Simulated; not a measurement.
# C₃H₉N: energies up the ladder

Wanted for C₃H₉N: energies up the ladder.

Method: the levels named in each step.

### Step 1. The system as given

Bond lengths: C1–N2 1.447 Å, N2–C3 1.447 Å, N2–C4 1.447 Å, C1–H5 1.089 Å, C1–H6 1.089 Å, C1–H7 1.102 Å, C3–H8 1.102 Å, C3–H9 1.089 Å, C3–H10 1.089 Å, C4–H11 1.089 Å, C4–H12 1.102 Å, C4–H13 1.089 Å. Angles (14 of 21 angles, heavy atoms first): C1–N2–C3 111.3°, C1–N2–C4 111.3°, C3–N2–C4 111.3°, N2–C1–H5 109.1°, N2–C1–H6 109.1°, N2–C1–H7 112.8°, N2–C3–H8 112.8°, N2–C3–H9 109.1°, N2–C3–H10 109.1°, N2–C4–H11 109.1°, N2–C4–H12 112.8°, N2–C4–H13 109.1°, H5–C1–H6 108.6°, H5–C1–H7 108.5°.

As a file:

```xyz
13

C     1.3268   -0.3021    0.2446
N    -0.0515    0.1328    0.3185
C    -0.3247    1.1815   -0.6404
C    -0.9634   -0.9793    0.1559
H     1.5073   -1.0493    1.0162
H     1.9801    0.5502    0.4267
H     1.5836   -0.7411   -0.7335
H    -0.1893    0.8515   -1.6835
H     0.3427    2.0212   -0.4506
H    -1.3525    1.5198   -0.5163
H    -0.7633   -1.7208    0.9283
H    -0.8736   -1.4637   -0.8303
H    -1.9858   -0.6226    0.2732
```

### Step 2. A rough first relaxation, PBE-D4/def2-SVP

input.yaml

```yaml
crystal:
  periodic: [false, false, false]
  atoms:
    - { symbol: C, position_ang: [1.32681, -0.3021, 0.24464] }
    - { symbol: "N", position_ang: [-0.05146, 0.13275, 0.31852] }
    - { symbol: C, position_ang: [-0.32471, 1.18154, -0.64037] }
    - { symbol: C, position_ang: [-0.96342, -0.97931, 0.15594] }
    - { symbol: H, position_ang: [1.50729, -1.04931, 1.01621] }
    - { symbol: H, position_ang: [1.9801, 0.55024, 0.42674] }
    - { symbol: H, position_ang: [1.58362, -0.74115, -0.73349] }
    - { symbol: H, position_ang: [-0.18926, 0.85151, -1.68353] }
    - { symbol: H, position_ang: [0.34274, 2.02117, -0.45064] }
    - { symbol: H, position_ang: [-1.35252, 1.5198, -0.51629] }
    - { symbol: H, position_ang: [-0.76333, -1.72081, 0.92833] }
    - { symbol: H, position_ang: [-0.87362, -1.46373, -0.83033] }
    - { symbol: H, position_ang: [-1.98578, -0.62262, 0.27324] }
basis:
  gaussian: { orbitals: def2-SVP }
hamiltonian:
  xc: pbe
  dispersion: d4
relax:
  f_tol: 0.03
  max_steps: 200
```

On the command line:

```console
dft run input.yaml --threads 4 --pin off --max-ram 10240MiB --backend cpu --events-out ev --progress --plain --runs-dir out
```

After this run come: Relaxation, PBE0-D4/def2-TZVPP; Frequencies, PBE0-D4/def2-TZVPP; Single point, PBE-D4/def2-TZVPP; Single point, r2SCAN-D4/def2-TZVPP; Single point, B3LYP-D4/def2-TZVPP; Single point, wB97M-V/def2-TZVPP; Single point, B2PLYP/def2-TZVPP; Single point, LDA/def2-TZVPP; Single point, PBE0-D4/def2-SVP; Single point, PBE-D4/def2-SVP; Single point, CCSD(T)/def2-TZVPP; Single point, MP2/def2-QZVPP.

Before running it: what results should come out? Wanted: C1–N2 at PBE0-D4/def2-TZVPP; N2–C3 at PBE0-D4/def2-TZVPP; N2–C4 at PBE0-D4/def2-TZVPP; frequencies at PBE0-D4/def2-TZVPP; energy at CCSD(T)/CBS.

**Answer**, as computed:

```
                         quantity             value
      C1–N2 at PBE0-D4/def2-TZVPP           1.442 Å
      N2–C3 at PBE0-D4/def2-TZVPP           1.442 Å
      N2–C4 at PBE0-D4/def2-TZVPP           1.442 Å
frequencies at PBE0-D4/def2-TZVPP  258 to 3124 cm⁻¹
            energy at CCSD(T)/CBS      -4741.810 eV
```

**Reading.** A measured dipole moment of C3H9N is 0.612 D (quoted in “A Combined Experimental/Quantum-Chemical Study of Tetrel, Pnictogen, and Chalcogen Bonds of Linear Triatomic Molecules”, 2021, pmc:8623034); the calculated 0.49 D misses it by -19.2 %. That is PBE0-D4/def2-TZVPP. No mode is imaginary, so the geometry is a minimum. These totals serve in differences with atoms or fragments at the same level; alone they don't rank the methods.

**Sources of the measured values.**

Trimethylamine, N(CH₃)₃: measured properties of the free molecule

In trimethylamine three methyl groups are joined to nitrogen by single bonds in a pyramid, with a lone pair at the apex. All the values below are compiled ones from reference works. For the skeleton, a C–N length of 1.47 Å and a C–N–C angle of 109° are given [6]; both are old, rounded values, and later work gives a slightly shorter bond and an angle of about 111°, so they are no test of a computed geometry.

The pyramid leaves a small total dipole moment, 0.612 D [2]. The first electron is removed from the lone pair, with an adiabatic ionization energy of 7.82 eV and a vertical one of 8.53 eV [1]. The difference of 0.71 eV reflects the flattening of the pyramid in the cation, so a calculation at the fixed neutral geometry belongs beside the vertical value only.

The methyl protons give an NMR shift of 2.1 ppm [5], suited to a coarse comparison.

For the gas at 298.15 K, the formation enthalpy from the elements is −5.81 kcal/mol and the standard entropy 68.6 cal/(mol K) [3]. Combustion of the gas to CO₂, N₂ and liquid water has an enthalpy of −2443.1 kJ/mol [4]. With the usual formation enthalpies of CO₂ and water, this leads to a formation enthalpy less negative than the listed one, which is an older value, by about 0.6 kJ/mol.

Sources

[1] a printed reference work, on ionization energies and electron affinities of organic molecules
[2] a printed reference work, on electric dipole moments of carbon-containing molecules
[3] a printed reference work, on physical properties and handling of methylamines
[4] a printed reference work, on combustion and vaporisation enthalpies of simple compounds
[5] a printed reference work, on proton NMR shifts, units and azeotrope tables
[6] a printed reference work, on structures of covalent nitrogen compounds and metal amides

From “A Combined Experimental/Quantum-Chemical Study of Tetrel, Pnictogen, and Chalcogen Bonds of Linear Triatomic Molecules”, 2021, pmc:8623034, for the gas of C3H9N: dipole moment 0.612 D.

Time and hardware: 13 of the runs behind this (inputs of 13 atoms) took 0.77 s to 3.5 min of wall time each (median 4.3 s), on 4 threads of Arm Neoverse V1. Of these: PBE-D4/def2-SVP single point, 0.77 s; LDA/def2-TZVPP single point, 1.1 s; B3LYP-D4/def2-TZVPP single point, 2 s; wB97M-V/def2-TZVPP single point, 6.5 s; MP2/def2-QZVPP single point, 29 s; PBE0-D4/def2-TZVPP vibrational analysis, 3.5 min. Each time covers all that its run computed. The hosts were shared, so the times are rough. The program was a development build.
